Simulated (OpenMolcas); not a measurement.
# AsF3 (arsenic trifluoride): SPW92/aug-pcseg-1

What is the vertical ionisation energy of AsF3 (arsenic trifluoride) at SPW92/aug-pcseg-1? 

The results are computed with OpenMolcas 26.06.

**What is known from experiment.**

Arsenic trifluoride is a pyramidal molecule of C₃ᵥ symmetry. The values below are for the gas and are taken from reference works.

The As–F bond length is given as 1.706 Å [8], as 1.710 Å from electron diffraction and microwave work [7], and, in an older value, as 1.712 ± 0.005 Å [9]. The F–As–F angle is given as 95.8° [5], 95.9°, again from electron diffraction and microwave work [7], and 96.2° [6]. These values span 0.006 Å and 0.4°. A rotational constant of 0.1961011 cm⁻¹ is listed [10]; its size matches B, for rotation about an axis perpendicular to the threefold axis. Arsenic and fluorine each have a single stable isotope, so it refers to one isotopologue.

The vibrational frequencies are 738.5 cm⁻¹ for the symmetric stretch ν₁ (A₁), 336.8 cm⁻¹ for the symmetric bend ν₂ (A₁), 698.8 cm⁻¹ for the degenerate stretch ν₃ (E) and 262.0 cm⁻¹ for the degenerate bend ν₄ (E) [4]. Anharmonicity places observed stretching fundamentals below the harmonic frequencies, here by roughly 1%, which is far more than the last quoted digit.

The electric dipole moment is 2.59 ± 0.05 D [3]. In the ultraviolet photoelectron spectrum the first band, assigned to ionisation from an a₁ orbital, has a vertical energy of 13.00 eV [11].

The enthalpy of formation of the gas from the elements is −187.80 kcal/mol at 298 K and −186.82 kcal/mol at 0 K [2]. An older compilation gives −218.3 kcal/mol at 25 °C [1]; this is about 30 kcal/mol more negative than the usual value, near −188 kcal/mol, and is doubtful. Zero-point energy is greater in the molecule than in the elements from which it forms, so a static reaction energy should be more negative than the 0 K enthalpy, by roughly 2 kcal/mol.

Sources

[1] a printed reference work, on standard heats of formation of inorganic compounds
[2] a printed reference work, on standard thermochemical data for arsenic and barium compounds
[3] a printed reference work, on gas-phase electric dipole moments of inorganic molecules
[4] a printed reference work, on vibrational frequencies of pyramidal inorganic molecules and ions
[5] a printed reference work, on bond angles and electron pair repulsion in molecules
[6] a printed reference work, on shapes of AB3 molecules and bond angles
[7] a printed reference work, on gas-phase structures of small inorganic molecules
[8] a printed reference work, on bond lengths and angles of gas-phase molecules
[9] a printed reference work, on bonding and structure of organoarsenic and organoantimony compounds
[10] a printed reference work, on rotational constants and geometries of four-atomic molecules
[11] a printed reference work, on ultraviolet photoelectron ionization energies of small molecules

This is context; the session makes no direct comparison.

### Step 1. The molecule

The species is AsF3 (4 atoms), meant as a singlet with charge 0. As SMILES, `F[As](F)F`. Geometry: a GFN2-xTB relaxation, a rough one for these elements and not checked as a minimum.

Bond lengths: F1–As2 1.720 Å, As2–F3 1.720 Å, As2–F4 1.720 Å. Angles: F1–As2–F3 92.9°, F1–As2–F4 92.8°, F3–As2–F4 92.8°.

### Step 2. A single-point energy at SPW92/aug-pcseg-1

File job.input:

```
&GATEWAY
BasLib = $CurrDir
Coord
4
bohr
F     -0.79839039     0.75734554     2.52595912
As    -0.93208851    -0.92258319    -0.25358235
F      2.25158978    -1.57474657    -0.20174716
F     -0.52112977     1.73998423    -2.07062961
Basis = aug-pcseg-1
Group = NoSym
&SEWARD
GridInput
Grid=SG1Grid
End of Grid
&SCF
KSDFT = 2
1.0 LDA_X
1.0 LDA_C_PW
PrOrbitals = 1 1
```

The basis set aug-pcseg-1 is read from a file made from the Basis Set Exchange's data (not shown).

The run is started by

```console
$ export MOLCAS_MEM=1860
$ pymolcas job.input > job.log
```

What it wrote:

```text
--- Start Module: gateway ---

                                              &GATEWAY

                       available to each process: 1.9 GB of memory, 1 thread

 Basis Set     1 Label: F.AUG-PCSEG-1
 Basis set is read from library:.
 basistype.tbl is not found

 Basis Set     2 Label: AS.AUG-PCSEG-1
 Basis set is read from library:.
 basistype.tbl is not found

 Basis Set     3 Label: F.AUG-PCSEG-1
 Basis set is read from library:.
 basistype.tbl is not found

++    Symmetry information:
      ---------------------

                    Character Table for C1

                             E
                    a        1  x, y, xy, Rz, z, xz, Ry, yz, Rx, I
--

++    Basis set information:
      ----------------------

      Basis set label: F.AUG-PCSEG-1.........

      Electronic valence basis set:
      ------------------
      Associated Effective Charge   9.000000 au
      Associated Actual Charge      9.000000 au
      Nuclear Model: Point charge

      Shell  nPrim  nBasis  Cartesian Spherical Contaminant
         s       9       4        X
         p       5       3        X
         d       2       2                 X

      Basis set label: AS.AUG-PCSEG-1.........

      Electronic valence basis set:
      ------------------
      Associated Effective Charge  33.000000 au
      Associated Actual Charge     33.000000 au
      Nuclear Model: Point charge

      Shell  nPrim  nBasis  Cartesian Spherical Contaminant
         s      15       6        X
         p      12       5        X
         d       8       3                 X

      Basis set label: F.AUG-PCSEG-1.........

      Electronic valence basis set:
      ------------------
      Associated Effective Charge   9.000000 au
      Associated Actual Charge      9.000000 au
      Nuclear Model: Point charge

      Shell  nPrim  nBasis  Cartesian Spherical Contaminant
         s       9       4        X
         p       5       3        X
         d       2       2                 X
--

++    Molecular structure info:
      -------------------------

                    ************************************************
                    **** Cartesian Coordinates / bohr, angstrom ****
                    ************************************************

     Center  Label                x              y              z                     x              y              z
        1      F1              -0.798390       0.757346       2.525959             -0.422490       0.400770       1.336680
        2      AS2             -0.932089      -0.922583      -0.253582             -0.493240      -0.488210      -0.134190
        3      F3               2.251590      -1.574747      -0.201747              1.191490      -0.833320      -0.106760
        4      F4              -0.521130       1.739984      -2.070630             -0.275770       0.920760      -1.095730

                    ***************************************
                    *    InterNuclear Distances / bohr    *
                    ***************************************

               1 F1            2 AS2           3 F3            4 F4
    1 F1       0.000000
    2 AS2      3.250521        0.000000
    3 F3       4.709715        3.250202        0.000000
    4 F4       4.708618        3.249587        4.708305        0.000000

                    *******************************************
                    *    InterNuclear Distances / angstrom    *
                    *******************************************

               1 F1            2 AS2           3 F3            4 F4
    1 F1       0.000000
    2 AS2      1.720102        0.000000
    3 F3       2.492274        1.719933        0.000000
    4 F4       2.491693        1.719607        2.491528        0.000000
--

            Nuclear Potential Energy            325.74979083 au

--- Stop Module: gateway /rc=_RC_ALL_IS_WELL_ ---

--- Start Module: seward ---

                                              &SEWARD

                       available to each process: 1.9 GB of memory, 1 thread

               SEWARD will generate:
                  Multipole Moment integrals up to order  2
                  Kinetic Energy integrals
                  Nuclear Attraction integrals (point charge)
                  One-Electron Hamiltonian integrals
                  Velocity integrals
                  Orbital angular momentum around ( -0.3951  -0.3911  -0.1075 )
                  Velocity quadrupole around ( -0.3951  -0.3911  -0.1075 )
                  Two-Electron Repulsion integrals

                   Integrals are discarded if absolute value <: 1.00E-14
                   Integral cutoff threshold is set to       <: 1.00E-16

            Nuclear Potential Energy            325.74979083 au

      Basis set specifications :
      Symmetry species         a
      Basis functions          105

--- Stop Module: seward /rc=_RC_ALL_IS_WELL_ ---
--- Module seward spent 4 seconds ---

--- Start Module: scf ---

                                                &SCF

                       available to each process: 1.9 GB of memory, 1 thread

 ###############################################################################
 ###     Minimized-density-differences option turned off!                    ###
 ###############################################################################
++    Input section:
      --------------

      Header of the integral files:

      Cartesian coordinates in angstrom:
      -----------------------------------------------------
      No.  Label        X            Y            Z
      -----------------------------------------------------
       1   F1        -0.42249000   0.40077000   1.33668000
       2   AS2       -0.49324000  -0.48821000  -0.13419000
       3   F3         1.19149000  -0.83332000  -0.10676000
       4   F4        -0.27577000   0.92076000  -1.09573000
      -----------------------------------------------------
      Nuclear repulsion energy =  325.74979083
--

++    Orbital specifications:
      -----------------------

      Symmetry species               1
                                     a
      Frozen orbitals                0
      Occupied orbitals             30
      Secondary orbitals            75
      Deleted orbitals               0
      Total number of orbitals     105
      Number of basis functions    105
--

      Molecular charge                           0.000

      Numerical integration parameters
      --------------------------------
      Radial quadrature type:                         MHL
      Size of radial grid:                            50
      Lebedev angular grid:                           23
      Angular grid pruned with the crowding factor:  1.00E+00
                                 and fading factor:  5.00E+00
      Screening threshold for integral computation:   1.00E-11
      Radial quadrature accuracy:                     1.00E-25
      Maximum batch size:                             128
      AO values are stored on disk
      The same grid will be used for all iterations.

      DFT functional specifications
      -----------------------------
      Using Libxc version: 6.2.2
      Please cite the following reference:
      S. Lehtola, C. Steigemann, M. J.T. Oliveira, and M. A.L. Marques.,  SoftwareX 7, 1–5 (2018) doi:10.1016/j.softx.2017.11.002

      * Slater exchange
        - P. A. M. Dirac.,  Math. Proc. Cambridge Philos. Soc. 26, 376 (1930) doi:10.1017/S0305004100016108
        - F. Bloch.,  Z. Phys. 57, 545 (1929) doi:10.1007/BF01340281
      * Perdew & Wang
        - J. P. Perdew and Y. Wang.,  Phys. Rev. B 45, 13244 (1992) doi:10.1103/PhysRevB.45.13244

++    Optimization specifications:
      ----------------------------

      SCF Algorithm: Conventional
      D(i)-D(i-1) density differences are used
      Number of density matrices in core                 5
      Maximum number of NDDO SCF iterations            400
      Maximum number of HF SCF iterations              400
      Threshold for SCF energy change             1.00E-09
      Threshold for density matrix                1.00E-04
      Threshold for Fock matrix                   1.50E-04
      Threshold for linear dependence             1.00E-09
      Threshold at which DIIS is turned on        1.50E-01
      Maximum depth in the DIIS procedure                5
      Maximum depth in the BFGS Hessian update          30
      Threshold at which QNR/C2DIIS is turned on  7.50E-02
      Threshold for Norm(delta) (QNR/C2DIIS)      1.00E-03
      All orbitals punched on: SCFORB
--

      Input vectors read from INPORB
      Orbital file label: *Guess orbitals

++ Convergence information
                                   [...]      iterations: Energy and convergence statistics

Iter     Tot. [...]      One-elec.       Two-elec.     Energy      Max Dij or  Max Fij      DNorm      TNorm      AccCon     Time
         Energy          Energy          Energy        Change      Delta Norm                                                in Sec.

 The total and one-electron energies are shifted by a value of      2000. a.u.

   1  -529.490785096 -2286.136135440  1430.895559511   0.00E+00    6.59E-01*   2.91E-01*    1.34E+01   4.02E+02   None         0.
   2  -527.480641639 -2289.201160861  1435.970728390   2.01E+00*   1.91E-01*   8.88E-02*    5.21E+00   4.04E+02   EDIIS        0.
   3  -529.936360890 -2289.229119118  1433.542967395  -2.46E+00*   2.08E-01*   6.27E-02*    2.69E+00   4.03E+02   EDIIS        0.
   4  -529.861312908 -2288.764082762  1433.152979022   7.50E-02*   4.45E-02*   3.35E-02*    1.46E+00   4.02E+02   EDIIS        0.
   5  -530.021917608 -2287.320380593  1431.548672152  -1.61E-01*   3.57E-02*   1.04E-02*    4.32E-01   4.02E+02   c2DIIS       0.
   6  -530.023530968 -2289.167903855  1433.394582055  -1.61E-03*   3.66E-02*   8.09E-03*    3.03E-01   4.03E+02   QNRc2DIIS    0.
   7  -530.023717539 -2287.292214117  1431.518705746  -1.87E-04*   1.85E-02*   5.77E-03*    2.55E-01   4.02E+02   QNRc2DIIS    0.
   8  -530.024591118 -2288.169134125  1432.394752174  -8.74E-04*   5.58E-03*   2.72E-03*    1.10E-01   4.02E+02   QNRc2DIIS    0.
   9  -530.024707141 -2288.216761827  1432.442263853  -1.16E-04*   3.54E-04    8.53E-05     2.83E-02   4.02E+02   QNRc2DIIS    0.
  10  -530.024707355 -2288.206322767  1432.431824580  -2.14E-07*   1.43E-04    6.22E-05     2.71E-03   4.02E+02   QNRc2DIIS    0.
  11  -530.024707428 -2288.204657522  1432.430159261  -7.30E-08*   3.73E-05    6.62E-06     7.61E-04   4.02E+02   QNRc2DIIS    0.
  12  -530.024707430 -2288.204095958  1432.429597696  -1.78E-09*   8.37E-06    2.35E-06     2.24E-04   4.02E+02   QNRc2DIIS    0.
  13  -530.024707430 -2288.203912866  1432.429414603  -1.32E-10    1.81E-06    7.05E-07     4.58E-05   4.02E+02   QNRc2DIIS    0.

       Convergence after  13 Iterations
--

 *****************************************************************************************************************************
 *                                             SCF/KS-DFT Program, Final results                                             *
 *                                                       Final Results                                                       *
 *****************************************************************************************************************************

::    Total KS-DFT energy                           -2530.0247074301
      One-electron energy                           -4288.2039128659
      Two-electron energy                            1432.4294146032
      Nuclear repulsion energy                        325.7497908326
      Kinetic energy (interpolated)                  2531.9261541468
      Virial theorem                                    0.9992490118
      Total spin, S(S+1)                                0.0000000000
      Total spin, S                                     0.0000000000
      Max non-diagonal density matrix element           0.0000010659
      Max non-diagonal Fock matrix element              0.0000002272

      All orbitals with orbital energies smaller than  E(LUMO)+0.5 are printed

++    Molecular orbitals:
      -------------------

      Title: RKS-DFT orbitals

      Molecular orbitals for symmetry species 1: a

          Orbital            1         2         3         4         5         6         7         8         9        10
          Energy         -423.3557  -53.1598  -47.6306  -47.6306  -47.6285  -24.1064  -24.1064  -24.1063   -6.8153   -4.9601
          Occ. No.          2.0000    2.0000    2.0000    2.0000    2.0000    2.0000    2.0000    2.0000    2.0000    2.0000

          Orbital           11        12        13        14        15        16        17        18        19        20
          Energy           -4.9601   -4.9532   -1.6569   -1.6567   -1.6513   -1.6511   -1.6478   -1.1394   -1.0912   -1.0911
          Occ. No.          2.0000    2.0000    2.0000    2.0000    2.0000    2.0000    2.0000    2.0000    2.0000    2.0000

          Orbital           21        22        23        24        25        26        27        28        29        30
          Energy           -0.6231   -0.4818   -0.4818   -0.4481   -0.4093   -0.4093   -0.3789   -0.3789   -0.3715   -0.3318
          Occ. No.          2.0000    2.0000    2.0000    2.0000    2.0000    2.0000    2.0000    2.0000    2.0000    2.0000

          Orbital           31        32        33        34        35        36        37        38        39        40
          Energy           -0.0944   -0.0944   -0.0218    0.0060    0.0431    0.0431    0.0594    0.1120    0.1120    0.1322
          Occ. No.          0.0000    0.0000    0.0000    0.0000    0.0000    0.0000    0.0000    0.0000    0.0000    0.0000

          Orbital           41        42        43        44        45        46        47        48        49        50
          Energy            0.1322    0.1351    0.1748    0.1900    0.1901    0.2105    0.2141    0.2141    0.2223    0.2234
          Occ. No.          0.0000    0.0000    0.0000    0.0000    0.0000    0.0000    0.0000    0.0000    0.0000    0.0000

          Orbital           51        52        53        54
          Energy            0.2234    0.2715    0.3761    0.3761
          Occ. No.          0.0000    0.0000    0.0000    0.0000

--

++    Molecular charges:
      ------------------

      Mulliken charges per centre and basis function type
      ---------------------------------------------------

                F1      AS2     F3      F4
      1s       4.0142  7.7659  4.0142  4.0142
      2px      1.9309  4.4848  1.6800  1.9232
      2pz      1.7639  4.3726  1.9281  1.8721
      2py      1.8495  4.4823  1.9362  1.7490
      3d2+     0.0032  2.0296  0.0047  0.0045
      3d1+     0.0028  2.0456  0.0027  0.0011
      3d0      0.0005  2.0390  0.0018 -0.0004
      3d1-     0.0031  2.0294 -0.0011  0.0027
      3d2-     0.0009  2.0439  0.0024  0.0026
      Total    9.5690 31.2930  9.5690  9.5690

      N-E     -0.5690  1.7070 -0.5690 -0.5690

      Total electronic charge=   60.000000

      Total            charge=   -0.000000
--

++    Molecular properties:
      ---------------------

      Charge (e):
                      =   -0.0000
      Dipole Moment (debye):
      Origin of the operator (angstrom)=   -0.2091   -0.2070   -0.0569
                   X= -1.8452E+00               Y= -1.8259E+00               Z= -5.0354E-01           Total=  2.6443E+00
      Quadrupole Moment (debye*angstrom):
      Origin of the operator (angstrom)=   -0.2091   -0.2070   -0.0569
                  XX= -3.2810E+01              XY=  1.0438E+00              XZ=  2.8796E-01              YY= -3.2831E+01
                  YZ=  2.8177E-01              ZZ= -3.3786E+01
      In traceless form (debye*angstrom)
                  XX=  4.9826E-01              XY=  1.5656E+00              XZ=  4.3194E-01              YY=  4.6774E-01
                  YZ=  4.2265E-01              ZZ= -9.6600E-01
--

--- Stop Module: scf /rc=_RC_ALL_IS_WELL_ ---
--- Module scf spent 7 seconds ---

.##################.
.# Happy landing! #.
.##################.

    Timing: Wall=11.66 User=9.25 System=2.40
```

It took 12 s on 1 thread of Arm Neoverse V1, shared host; peak memory 0.6 GiB.

(Part 1 of 2 ends here.)
